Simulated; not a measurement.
# V2O5: structure and electronic properties, part 4 of 4

This session takes V2O5 and sets out to find the equilibrium cell, compute bands, density of states and charges and get the carriers' masses.

DFT PBE+D3(BJ), scalar-relativistic, plane waves, PAW. The steps go on from the part before.

### 6 Levels beside the edges

input.yaml

```yaml
crystal:
  lattice:
    - [3.5451630505, 0.0, 0.0]
    - [0.0, 11.5952963018, 0.0]
    - [0.0, 0.0, 4.4008705419]
  atoms:
    - { symbol: V, position: [0.0, 0.8521427291, 0.1126953087] }
    - { symbol: V, position: [0.0, 0.1478572709, 0.1126953087] }
    - { symbol: V, position: [0.5, 0.3521427291, 0.8873046913] }
    - { symbol: V, position: [0.5, 0.6478572709, 0.8873046913] }
    - { symbol: O, position: [0.0, 0.8552117809, 0.4725732939] }
    - { symbol: O, position: [0.0, 0.1447882191, 0.4725732939] }
    - { symbol: O, position: [0.5, 0.3552117809, 0.5274267061] }
    - { symbol: O, position: [0.5, 0.6447882191, 0.5274267061] }
    - { symbol: O, position: [0.0, 0.681174484, 0.9961042335] }
    - { symbol: O, position: [0.0, 0.318825516, 0.9961042335] }
    - { symbol: O, position: [0.5, 0.181174484, 0.0038957665] }
    - { symbol: O, position: [0.5, 0.818825516, 0.0038957665] }
    - { symbol: O, position: [0.0, 0.0, 1.0034001978] }
    - { symbol: O, position: [0.5, 0.5, -0.0034001978] }
basis:
  ecutwfc: 420
kpoints:
  mp_grid: { grid: [8, 4, 6] }
hamiltonian:
  xc: pbe
  dispersion: d3bj
scf:
  occupations: { method: gaussian, width: 0.02 }
output:
  forces: false
  stress: false
  eigenvalues: true
  eigenstates:
    kpoints:
      - [0.453125, 0.0, -0.5]
      - [0.464409604, 0.0, -0.5]
      - [0.441840396, 0.0, -0.5]
      - [0.453125, 0.036908974, -0.5]
      - [0.453125, -0.036908974, -0.5]
      - [0.453125, 0.0, -0.485991594]
      - [0.453125, 0.0, -0.514008406]
      - [0.46110442, 0.026098586, -0.5]
      - [0.44514558, -0.026098586, -0.5]
      - [0.46110442, 0.0, -0.490094561]
      - [0.44514558, 0.0, -0.509905439]
      - [0.453125, 0.026098586, -0.490094561]
      - [0.453125, -0.026098586, -0.509905439]
      - [0.459640169, 0.021309406, -0.491912243]
      - [0.446609831, -0.021309406, -0.508087757]
      - [0.0, 0.0, 0.0]
      - [0.011284604, 0.0, 0.0]
      - [-0.011284604, 0.0, 0.0]
      - [0.0, 0.036908974, 0.0]
      - [0.0, -0.036908974, 0.0]
      - [0.0, 0.0, 0.014008406]
      - [0.0, 0.0, -0.014008406]
      - [0.00797942, 0.026098586, 0.0]
      - [-0.00797942, -0.026098586, 0.0]
      - [0.00797942, 0.0, 0.009905439]
      - [-0.00797942, 0.0, -0.009905439]
      - [0.0, 0.026098586, 0.009905439]
      - [0.0, -0.026098586, -0.009905439]
      - [0.006515169, 0.021309406, 0.008087757]
      - [-0.006515169, -0.021309406, -0.008087757]
    e_range: [-3.344751, 3.344751]
checkpoint:
  read: start.run
  write: ck
  compress: false
  write_wavefunctions: false
  write_every: 100000
```

Launch:

```bash
> dft run input.yaml --threads 4 --pin off --max-ram 10240MiB --backend cpu --events-out ev --progress --plain --runs-dir out
```

Log:

```text
Warning: checkpoint.read: basis.xc_grid differs: saved 2, current 1 (points along each axis for each point of the dense box; where the key is left out runs that use forces, runs that use the stress, dielectric runs by a finite field, finite-displacement phonons, runs of phonons.displacement_patterns under a GGA or a meta-GGA, phonons by method: dfpt, dielectric runs by the response, runs on support functions, runs on PAW files under a meta-GGA or a hybrid on one, runs at kind: all_electron or under a hybrid on a GGA, runs under a text's formulas of a gradient, and runs on PAW files that evaluate rPW86 or Becke's exchange or LYP's correlation can take a finer level, which can go by the root key accuracy; a number is taken as typed: the saved number, typed, holds this deck to the state's level, where the deck is accepted there); the SCF iterates at this deck's level from the saved density; a trajectory continued from that state goes on on another energy surface; basis.xc_grid: 2, typed and accepted, keeps it on the saved one
Warning: RAYON_NUM_THREADS=4 ignored (pool sized by the plan → 4); use --threads N
Engine: dft, aarch64-unknown-linux-gnu
Pseudopotentials: kind: paw
Pseudopotential: V, paw, valence charge 13, recommended cutoff 420 eV (normal), V.paw
Pseudopotential: O, paw, valence charge 6, recommended cutoff 420 eV (normal), O.paw
Functional definition: PBE
  parameter kappa = 0.804
  parameter beta = 0.06672455060314922
  exchange = pbe_x(kappa = kappa, mu = beta*pi^2/3)
  correlation = pbe_c(beta = beta)
Crystal: 14 atoms, lattice volume = 180.908 Å³
Basis set: ecut = 420 eV, 3511 PW (Γ)
Bands: 70, of which v1, the nominal top of the filled ones, is band 56 counted from 1 (55 counted from 0)
Symmetry: 8 space group operations
Space group: Pmmn (ITA 59), of the structure as read, at distance tolerance 5.7e-5 Å
k-points: 60 of 192
Non-local potential: V, projectors of the file, l = 0: 3, l = 1: 2, l = 2: 3, l = 3: 1
Non-local potential: O, projectors of the file, l = 0: 2, l = 1: 2, l = 2: 1
PAW form: soft (Blöchl's): semilocal exchange-correlation on the pseudo side does not see the compensation charge
PAW one-centre angular grid: V, 590 points (default); XC on 64 Gauss nodes
PAW one-centre angular grid: O, 110 points (default); XC on 64 Gauss nodes
Initial density: read from a saved state, or passed on in memory by an earlier SCF of this step, an earlier step, the calling program or the single point that the run made first
Initial wavefunctions: pseudopotential atomic-orbital guess
Functional: x = pbe(κ = 0.804, μ = 0.2195149727645171), c = pbe(β = 0.06672455060314922)
iter 1 solved again at ethr=6.08e-8 eV; its pass at ethr=3.10e-3 eV (dr2=6.81e-5 eV) is discarded
SCF iter   1: F=—  HF=-17333.582869 eV  |F-HF|=—  |Δ(HF+E_count)|=         —  Δρ=1.12e-5  dr2=1.52e-7  ethr=6.08e-8  ⟨swp⟩=3.6  Hψ=26055  notcnv=0
preconditioner: auto → Resta (q_TF=auto, 2.519 Å⁻¹)  ε∞=7.7  [insulator: Δε(μ)=1.849 eV  Ē_g=9.552 eV  σ=0.020 eV  W_gap=1.00  n_scr=48 (ndim 8)  ℏωp=24.7 eV  f_vac=0.162  D(μ)=0.00/eV (n_scr^D=0)  ε∞_Penn≈7.7]
SCF iter   2: F=—  HF=-17333.582869 eV  |F-HF|=—  |Δ(HF+E_count)|=   3.73e-8  Δρ=1.02e-5  dr2=1.59e-7  ethr=1.36e-10  ⟨swp⟩=2.0  Hψ=7366  notcnv=0
SCF iter   3: F=-17333.582869 eV  HF=-17333.582869 eV  |F-HF|=5.85e-9  |Δ(HF+E_count)|=   3.21e-9  Δρ=5.18e-6  dr2=4.54e-8  ethr=8.93e-11  ⟨swp⟩=1.1  Hψ=9725  notcnv=0
SCF 1 converged in 3 iterations: F = -17333.582869 eV  dr2 = 4.54e-8
NSCF: frozen V_eff on 30 k-points
SCF converged after 3 iterations
Free energy (F): -17333.582869 eV
Harris-Foulkes:  -17333.582869 eV  (|F-HF|=5.85e-9)
Internal energy: -17333.582869 eV  (E = F + TS)
E sigma→0 (E₀):  -17333.582869 eV
Fermi energy:    5.009886 eV
--- Per-component energies (eV) ---
  E_band       = -1427.398643
  E_kinetic    = 3085.318433
  E_local      = -11253.387973  (includes V_loc(G=0)·N_el)
  E_nonlocal   = 274.818013
  E_hartree    = 4593.025378
  E_xc         = -1254.508502
  E_vxc        = -1595.437326  (∫ρ·V_xc dr)
  E_paw        = -6016.489969  (= ΣΔE_a)
  E_vpaw       = -1124.773567  (= ΣTr[D̂ρ^β])
  E_aug_tail   = 0.024914  (compensation charges beyond the density's cutoff)
  E_ewald      = -6760.128723
  E_disp       = -2.254439  (pairwise vdW)
  E_smearing   = -0.000000  (= −TS)
  E_closure    = -0.000000  (closes the sum)
  Σ components = -17333.582869   (vs F -17333.582869, Δ=0.00e0)
--- Band table (eV; the first three rows and the last of 60) ---
  k-point 0: bands = ["-59.8520", "-59.8502", "-59.8408", "-59.8390", "-33.8733", "-33.8710", "-33.8656", "-33.8604", "-33.7848", "-33.7322", "-33.7023", "-33.6737", "-33.6711", "-33.6519", "-33.6382", "-33.6356", "-13.4931", "-13.3663", "-12.4161", "-12.2941", "-12.2090", "-12.1554", "-11.7748", "-11.7679", "-11.6247", "-11.5986", "-0.2872", "-0.2726", "-0.2670", "-0.1312", "0.0243", "0.5135", "1.1881", "1.1951", "1.4284", "1.4423", "1.7115", "1.7476", "1.9468", "2.0292", "2.0634", "2.1299", "2.1890", "2.2006", "2.2746", "2.3677", "2.4404", "2.5994", "2.6214", "3.0515", "3.0937", "3.1211", "3.1843", "3.3807", "3.4422", "3.5134", "5.9345", "6.0967", "7.3579", "7.4274", "7.4529", "7.6232", "7.8378", "8.0721", "8.2740", "8.6768", "8.6954", "8.8296", "8.9161", "9.1440"]
  k-point 1: bands = ["-59.8520", "-59.8503", "-59.8408", "-59.8390", "-33.8741", "-33.8717", "-33.8668", "-33.8616", "-33.7847", "-33.7321", "-33.7023", "-33.6736", "-33.6710", "-33.6519", "-33.6382", "-33.6356", "-13.4669", "-13.3438", "-12.3902", "-12.2824", "-12.2077", "-12.1486", "-11.7709", "-11.7672", "-11.6040", "-11.5946", "-0.3044", "-0.2901", "-0.2800", "-0.1469", "-0.0125", "0.4792", "0.6827", "0.9931", "0.9937", "1.1306", "1.5836", "1.6305", "1.7389", "1.9105", "2.0804", "2.1740", "2.2928", "2.2945", "2.4506", "2.4725", "2.5681", "2.6798", "2.8906", "3.1131", "3.1271", "3.1753", "3.2245", "3.4360", "3.5599", "3.5862", "5.9658", "6.1319", "7.3754", "7.4692", "7.4715", "7.6477", "7.8556", "8.1494", "8.2528", "8.6863", "8.7031", "8.8358", "8.9276", "9.2359"]
  k-point 2: bands = ["-59.8520", "-59.8502", "-59.8408", "-59.8390", "-33.8755", "-33.8731", "-33.8693", "-33.8641", "-33.7844", "-33.7318", "-33.7022", "-33.6735", "-33.6709", "-33.6518", "-33.6381", "-33.6356", "-13.4138", "-13.2988", "-12.3385", "-12.2604", "-12.2051", "-12.1338", "-11.7774", "-11.7512", "-11.5861", "-11.5601", "-0.3380", "-0.3237", "-0.3063", "-0.1803", "-0.1421", "0.1053", "0.3944", "0.5606", "0.5760", "0.7150", "1.2047", "1.4001", "1.4586", "1.8461", "1.9289", "2.1517", "2.3095", "2.4017", "2.5895", "2.6227", "2.7720", "2.8663", "3.1357", "3.1425", "3.2067", "3.3133", "3.3325", "3.6335", "3.6894", "3.8484", "6.0332", "6.1982", "7.4180", "7.4935", "7.5331", "7.7133", "7.8570", "8.1980", "8.2675", "8.7072", "8.7209", "8.8485", "8.9513", "9.2934"]
  k-point 59: bands = ["-59.8442", "-59.8442", "-59.8424", "-59.8424", "-33.8677", "-33.8677", "-33.8650", "-33.8650", "-33.7741", "-33.7741", "-33.7488", "-33.7488", "-33.6837", "-33.6837", "-33.6595", "-33.6595", "-12.4399", "-12.4399", "-12.3135", "-12.3135", "-12.0604", "-12.0604", "-11.6287", "-11.6287", "-11.5902", "-11.5902", "-0.5108", "-0.5108", "-0.3332", "-0.3332", "-0.0208", "-0.0208", "0.4803", "0.4803", "0.5230", "0.5230", "0.5337", "0.5337", "1.0650", "1.0650", "1.2956", "1.2956", "1.4579", "1.4579", "1.9839", "1.9839", "2.4128", "2.4128", "3.3360", "3.3360", "3.6690", "3.6690", "4.0495", "4.0495", "4.0676", "4.0676", "6.5264", "6.5264", "7.1832", "7.1832", "7.7976", "7.7976", "7.9026", "7.9026", "8.1281", "8.1281", "8.2952", "8.2952", "9.2820", "9.2820"]
```

Wall time 14 s (4 threads of Arm Neoverse V1, shared host); peak memory 0.9 GiB.

The search puts the valence top at k = (0.453, 0.000, -0.500) and the conduction bottom at (0.000, 0.000, 0.000), 1.84 eV apart.

Curvature masses (electron masses; step 0.02 1/Å; n/a where the band is flat or the point is no extremum):

| carrier | band | x | y | z | [110] | [101] | [011] | [111] |
| --- | --- | --- | --- | --- | --- | --- | --- | --- |
| hole | 56 | 4.68 | n/a | 1.31 | 6.86 | 1.97 | 2.50 | 2.88 |
| hole | 55 | n/a | n/a | n/a | n/a | n/a | n/a | n/a |
| electron | 57 | 1.74 | 3.03 | 6.44 | 2.20 | 2.74 | 4.12 | 2.83 |

### 7 Summary of results

What follows sums up all 4 parts. Changes of volume or cell count from the first structure of part 1.

```
                                     quantity                                                                                   value
                                 relaxed cell              a = 3.545 Å, b = 11.595 Å, c = 4.401 Å, α = 90.00°, β = 90.00°, γ = 90.00°
                         space group (0.01 Å)                                                                           Pmmn (No. 59)
                                       volume                                                                           12.92 Å³/atom
                                          gap                                                           1.85 eV, indirect on the path
                            gap over the zone                                                                       1.84 eV, indirect
valence top, conduction bottom (fractional k)                                           (0.453, 0.000, -0.500), (0.000, 0.000, 0.000)
                                  hole masses  1.31 to 6.86 m0 along the directions sampled, bands without a fitted extremum left out
                              electron masses                                            1.74 to 6.44 m0 along the directions sampled
```

What this shows: Relaxation raised the volume by 0.9 %. It has a gap of 1.85 eV, with the valence top between Z and U and the conduction bottom at Γ on the path. Of the projected weight, the top eV of the valence band is O 2p (94 %), and the lowest eV of the conduction band V 3d (85 %). Measured direct gap of V2O5: 2.15 eV (direct; 300 K; powder; “Impact of reaction temperatures on the particle size of V2O5 synthesized by facile hydrothermal technique and their auspicious photocatalytic performance in dye degradation”, 2022, arxiv:2205.04046). This calculation gives 2.11 eV (-0.04 eV). 3 values of this kind are on record (2.08 to 2.15 eV); this one was drawn at random among those near their median. It is a Kohn-Sham gap, without temperature or zero-point motion. Semilocal functionals usually fall short of measured gaps. Electron masses come out at 1.74 to 6.44 and hole masses at 1.31 to 6.86 m0. These cover the sampled directions only, and leave out those where a band is flat or has no extremum.
